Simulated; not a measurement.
# PtSe2 on several prototypes: ranking of structure types by relaxed energy from a Python script

Wanted for PtSe2 on several prototypes: a ranking of structure types by relaxed energy.

Program: an electronic-structure code through its Python package. Level of theory: DFT PBE, plane waves, PAW. These are calculated values, not measurements.

**What was measured.**

Angle-resolved photoemission on a single crystal, cleaved in situ and held at 20 K, shows a type-II Dirac point on the Γ–A line. It lies 1.48 eV below the Fermi level at kz = 0.37 c*, where c* = 2π/c, and the cone is strongly tilted along the out-of-plane direction [1].

X-ray photoelectron spectroscopy places the main Pt 4f component, assigned to PtSe₂, at about 72.3 eV in films made by selenising platinum layers 0.5 nm [4] and 5 nm [2] thick. Both spectra also contain smaller contributions from oxides and unreacted metal [2, 4]. A film grown by metal-organic chemical vapour deposition gives 73.3 eV, with C 1s as the charge reference [5]. The two positions differ by 1.0 eV, so the absolute binding energy is less certain than either figure suggests.

Raman spectroscopy at room temperature gives the in-plane Eg mode at about 175 cm⁻¹ and the out-of-plane A1g mode at 205 cm⁻¹ in a bulk crystal [1]. Selenised films give about 176 and 210 cm⁻¹, the Eg mode rising slightly as the film becomes thinner [2]. Rounded positions near 200 and 300 cm⁻¹, given for Eg and A1g in bulk and atomically thin samples [3], conflict with these measurements and should not be used for comparison. Anharmonicity and thermal expansion should put the room-temperature frequencies slightly below those of a static harmonic calculation.

A weaker feature near 230 cm⁻¹ in selenised films is attributed to a longitudinal optical mode by analogy with related layered compounds [2]. In the film from 0.5 nm of platinum it resolves into peaks near 230 and 237 cm⁻¹, assigned jointly to the A2u and Eu longitudinal modes [4].

Low-frequency Raman and coherent phonon spectroscopy follow the layer-breathing modes of films grown by molecular beam epitaxy on ZnO(0001). Through a linear chain model, these yield C33 = 31.8 ± 0.95 GPa and, extrapolated to the bulk, a cross-plane longitudinal sound velocity of 1873 ± 42 m/s [6].

Sources

[1] "Experimental evidence of type-II Dirac fermions in PtSe2" (2017, arXiv:1703.04242)
[2] "High-performance hybrid electronic devices from layered PtSe2 films grown at low temperature" (2016, arXiv:1606.08673)
[3] "Atomically thin noble metal dichalcogenide: a broadband mid-infrared semiconductor" (2018, doi:10.1038/s41467-018-03935-0)
[4] "Raman Characterization of Platinum Diselenide Thin Films" (2015, arXiv:1512.09317)
[5] "Metal-Organic Chemical Vapor Deposition of PtSe2" (2023, arXiv:2301.13709)
[6] "Phonon dynamics and thermal conductivity of PtSe2 thin films: Impact of crystallinity and film thickness on heat dissipation" (2021, arXiv:2111.13395)

The values used for the comparison:

“Precise Layer-Dependent Electronic Structure of MBE-Grown PtSe2”, 2021, arxiv:2105.03334 quotes, for a bulk crystal of PtSe2: lattice constant a 3.727 Å.

A printed reference work, data compilation reports, for a bulk crystal of PtSe2: lattice constant c 5.0813 Å.

How close the calculation comes is told below.

## Step 1: The structure

PtSe2 P-3m1: Symmetry: P-3m1, No. 164, trigonal system. Conventional cell: a = 3.530 Å, b = 3.530 Å, c = 5.648 Å, α = 90.00°, β = 90.00°, γ = 120.00°. Pt (site symmetry -3m) has 6 Se at 2.48 Å as nearest neighbours. Se (site symmetry 3m) has 3 Pt at 2.48 Å as nearest neighbours.

PtSe2 P6/mmm: The structure is hexagonal, space group P6/mmm (No. 191). Conventional cell: a = 3.750 Å, b = 3.750 Å, c = 4.125 Å, α = 90.00°, β = 90.00°, γ = 120.00°. Pt (site symmetry 6/mmm) has 12 Se at 2.99 Å as nearest neighbours. Se (site symmetry -6m2) is surrounded by 3 Se at 2.17 Å and 6 Pt at 2.99 Å.

PtSe2 Fm-3m: Symmetry: Fm-3m, No. 225, cubic system. Conventional cell: a = 5.960 Å, b = 5.960 Å, c = 5.960 Å, α = 90.00°, β = 90.00°, γ = 90.00°. Pt (site symmetry m-3m) has 8 Se at 2.58 Å as nearest neighbours. Around Se (site symmetry -43m) lie 4 Pt at 2.58 Å.

The script holds or builds the structure itself.

## Step 2: The code

prototypes.py reads:

```python
'''Structural preference of PtSe2 among simple prototypes.'''

import warnings

import dft as az
import numpy as np

params = {
    'xc': 'PBE',
    'ecut': 520,
    'k_spacing': 0.27,
    'filling': 'fermi_dirac',
    'sigma': 0.05,
}


def cdi2(A, B, a):
    return (
        az.Lattice.from_parameters(a, a, 1.6 * a, alpha=90, beta=90, gamma=120)
        .space_group(164)
        .atom(A, (0, 0, 0))
        .atom(B, (1 / 3, 2 / 3, 0.25))
    )


def alb2(first, second, a):
    return (
        az.Lattice.from_parameters(a, a, 1.1 * a, alpha=90, beta=90, gamma=120)
        .space_group(191)
        .atom(first, (0, 0, 0))
        .atom(second, (1 / 3, 2 / 3, 0.5))
    )


def fluorite(a_site, b_site, a):
    return (
        az.Lattice.fcc(a)
        .space_group(225)
        .atom(a_site, (0, 0, 0))
        .atom(b_site, (0.25, 0.25, 0.25))
        .primitive()
    )


def solve(name, crystal):
    calc = (
        crystal.calculation()
        .functional(params['xc'])
        .basis(params['ecut'])
        .kpoints(spacing=params['k_spacing'])  # sampling of the Brillouin zone
        .occupations(params['filling'], width=params['sigma'])  # fractional filling near the Fermi level
        .stress()  # positive in compression
        .band_table()  # levels at the mesh points
    )
    calc = calc.relax(force_tolerance=0.02, max_steps=40, cell=True)
    return calc.run()


def pressure_gpa(outcome):
    return float(np.trace(outcome.report['stress_gpa']) / 3)


def volume_per_atom(outcome):
    return abs(np.linalg.det(outcome.lattice.cell_ang)) / len(outcome.lattice.sites)

# starting lattice constants are rough guesses; the relaxation finds the rest
warnings.simplefilter('ignore')

phases = {}
phases['CdI2'] = cdi2('Pt', 'Se', 3.53)
phases['AlB2'] = alb2('Pt', 'Se', 3.75)
phases['fluorite'] = fluorite('Pt', 'Se', 5.96)

done = {}
for name, crystal in phases.items():
    try:
        done[name] = solve(name, crystal)
    except az.NonConvergedError as error:
        print(name, 'did not converge:', str(error)[:120])

energy = {name: o.report['energy_sigma0_ev'] / len(o.lattice.sites) for name, o in done.items()}
lowest = min(energy.values())
rows = [(name, len(o.lattice.sites), 1000 * (energy[name] - lowest), pressure_gpa(o), volume_per_atom(o)) for name, o in done.items()]
rows.sort(key=lambda row: row[2])
print('     phase       atoms  dE (meV/atom)     P (GPa)  V (A^3/atom)')
for row in rows:
    print(f'{str(row[0]):>10}  {row[1]:10d}  {row[2]:13.1f}  {row[3]:10.2f}  {row[4]:12.3f}')
print('lowest in energy:', rows[0][0])
```

## Step 3: The input behind the calls

The package turns the script's settings into the engine's input (first run):

```yaml
crystal:
  lattice:
    a: 3.53
    b: 3.53
    c: 5.648
    alpha: 90.0
    beta: 90.0
    gamma: 120.0
  space_group: 164
  atoms:
    - { symbol: Pt, position: [0.0, 0.0, 0.0] }
    - { symbol: Se, position: [0.3333333333333333, 0.6666666666666666, 0.25] }
basis:
  ecutwfc: 520.0
kpoints:
  mp_grid:
    kspacing: 0.27
hamiltonian:
  xc: pbe
scf:
  occupations:
    method: fermi_dirac
    width: 0.05
relax:
  f_tol: 0.02
  max_steps: 40
  cell: {}
output:
  stress: true
  eigenvalues: true
```

## Step 4: Running it

Run with:

```
python prototypes.py
```

The log of the run:

```text
     phase       atoms  dE (meV/atom)     P (GPa)  V (A^3/atom)
      CdI2           3            0.0        0.02        26.234
  fluorite           3          497.1        0.01        20.751
      AlB2           3         1034.7        0.00        18.636
lowest in energy: CdI2
```

Run time: 2.7 min. Hardware: 1 thread of Arm Neoverse V1, shared host; peak memory 0.5 GiB.

## Step 5: What changed from run to run

The engine's inputs for the other runs:

Run 2, against run 1:

```diff
@@ -3,3 +3,3 @@
-    a: 3.53
-    b: 3.53
-    c: 5.648
+    a: 3.75
+    b: 3.75
+    c: 4.125
@@ -9 +9 @@
-  space_group: 164
+  space_group: 191
@@ -12 +12 @@
-    - { symbol: Se, position: [0.3333333333333333, 0.6666666666666666, 0.25] }
+    - { symbol: Se, position: [0.3333333333333333, 0.6666666666666666, 0.5] }
```

Run 3, against run 1:

```diff
@@ -3,7 +3,3 @@
-    a: 3.53
-    b: 3.53
-    c: 5.648
-    alpha: 90.0
-    beta: 90.0
-    gamma: 120.0
-  space_group: 164
+    bravais: fcc
+    a: 5.96
+  space_group: 225
@@ -12 +8,2 @@
-    - { symbol: Se, position: [0.3333333333333333, 0.6666666666666666, 0.25] }
+    - { symbol: Se, position: [0.25, 0.25, 0.25] }
+  reduce_to_primitive: true
```

## Step 6: Run by run

From the records of these 3 runs:

```csv
run,space group at the end,energy from run 1 (meV/atom),final volume (Å³/atom),pressure (GPa),SCF cycles in all,CPU time (s)
1,P-3m1,0.00,26.23,0.02,75,65
2,P6/mmm,1034.73,18.64,0.00,110,81
3,Fm-3m,497.08,20.75,0.01,31,14
```

Energies are extrapolated to zero smearing width, as in the script. 

## Step 7: How the relaxation of run 1 went

Step by step:

```
step  E - E(step 1) (eV/cell)  largest force component (eV/Å)  pressure (GPa)  volume (Å³)
   1                   0.0000                          0.1723           11.43        60.95
   2                  -0.3154                          0.3125            0.89        67.51
   3                  -0.3489                          0.0948            0.06        70.06
   4                  -0.3523                          0.0159            0.16        71.30
   5                  -0.3537                          0.0487            0.21        72.27
   6                  -0.3556                          0.0100            0.05        73.21
   7                  -0.3581                          0.0376            0.25        76.18
   8                  -0.3586                          0.0020           -0.03        77.73
   9                  -0.3587                          0.0084            0.05        78.57
  10                  -0.3587                          0.0003            0.01        78.70
  11                  -0.3611                          0.0002            0.02        78.70
```

Step 1 is the start. Step 11 repeats the geometry before it on a plane-wave basis chosen anew for that cell, so its energy need not be comparable with the rows above.

|  | before | after | change |
| --- | --- | --- | --- |
| a (Å) | 3.530 | 3.751 | +6.3 % |
| b (Å) | 3.530 | 3.751 | +6.3 % |
| c (Å) | 5.648 | 6.459 | +14.4 % |
| volume (Å³/atom) | 20.32 | 26.23 | +29.1 % |
| shortest distance (Å) | 2.479 | 2.529 | +2.0 % |
| space group (0.01 Å) | P-3m1 | P-3m1 | same |

The end holds layers, chains or molecules that no bond joins, and this functional has no dispersion term, so the space between them comes out too large.

The run keeps the 12 symmetry operations of the start, so it could not have lowered the symmetry.

## Step 8: The relaxation of run 2, step by step

The steps of the relaxation:

```csv
step,E - E(step 1) (eV/cell),largest force component (eV/Å),pressure (GPa),volume (Å³)
1,0.0000,0.0000,46.90,50.24
2,-1.7227,0.0000,24.26,55.19
3,-2.7681,0.0000,11.22,58.50
4,-3.3622,0.0000,4.40,59.77
5,-3.7056,0.0000,1.81,59.35
6,-3.9832,0.0000,1.05,58.09
7,-4.2488,0.0000,1.18,56.45
8,-4.4619,0.0000,2.71,54.68
9,-4.5601,0.0000,-1.64,56.55
10,-4.5661,0.0000,0.55,55.41
11,-4.5667,0.0000,-0.04,55.70
12,-4.5667,0.0000,0.00,55.68
13,-4.5787,0.0000,0.41,55.68
14,-4.5792,0.0000,0.05,55.88
15,-4.5792,0.0000,0.00,55.91
16,-4.5792,0.0000,0.00,55.91
```

Step 1 is the start. Steps 13, 16 each repeat the geometry before them on a plane-wave basis chosen anew, so the energy can jump there without any move.

|  | before | after | change |
| --- | --- | --- | --- |
| a (Å) | 3.750 | 4.765 | +27.1 % |
| b (Å) | 3.750 | 4.765 | +27.1 % |
| c (Å) | 4.125 | 2.844 | -31.1 % |
| volume (Å³/atom) | 16.75 | 18.64 | +11.3 % |
| shortest distance (Å) | 2.165 | 2.751 | +27.1 % |
| space group (0.01 Å) | P6/mmm | P6/mmm | same |

The run keeps the 24 symmetry operations of the start, so it could not have lowered the symmetry.

## Step 9: Outcome

| quantity | value |
| --- | --- |
| runs compared | 3 |
| lowest | run 1 (P-3m1) |
| next above it by | 497.1 meV/atom |

What this shows: By space group at the end of each run: P-3m1 (+0 meV an atom, 26.2 Å³), Fm-3m (+497 meV an atom, 20.8 Å³) and P6/mmm (+1035 meV an atom, 18.6 Å³). Measured lattice constant a of PtSe2: 3.727 Å (quoted in “Precise Layer-Dependent Electronic Structure of MBE-Grown PtSe2”, 2021, arxiv:2105.03334). This calculation gives 3.751 Å (+0.6 %). Measured lattice constant c of PtSe2: 5.0813 Å (a printed reference work, data compilation). This calculation gives 6.459 Å (+27.1 %). So large a difference can come from the functional (as between layers that it hardly binds), but also from another choice of axes, another phase or a misread value. That is the cell relaxed with PBE, without thermal expansion or zero-point motion. This level has no dispersion term, which layered crystals need along their stacking axis. In run 1, over 9 moves the cell grew by 29.1 % in volume, and the space group stayed P-3m1. In run 2, over 13 moves the cell grew by 11.3 % in volume, and the space group stayed P6/mmm. Notes:
- For the metals among these cells the mesh is coarse, so their volumes and pressures are rough.
- Pressure is positive in compression.
- Spin-orbit coupling, which matters for elements this heavy, is left out.
- The cells are built on prototypes, so they need not be phases found in nature. Rows bear the name of their start, and a relaxation keeps or raises the symmetry. Differences under about 40 meV an atom lie within the error of mesh and functional.
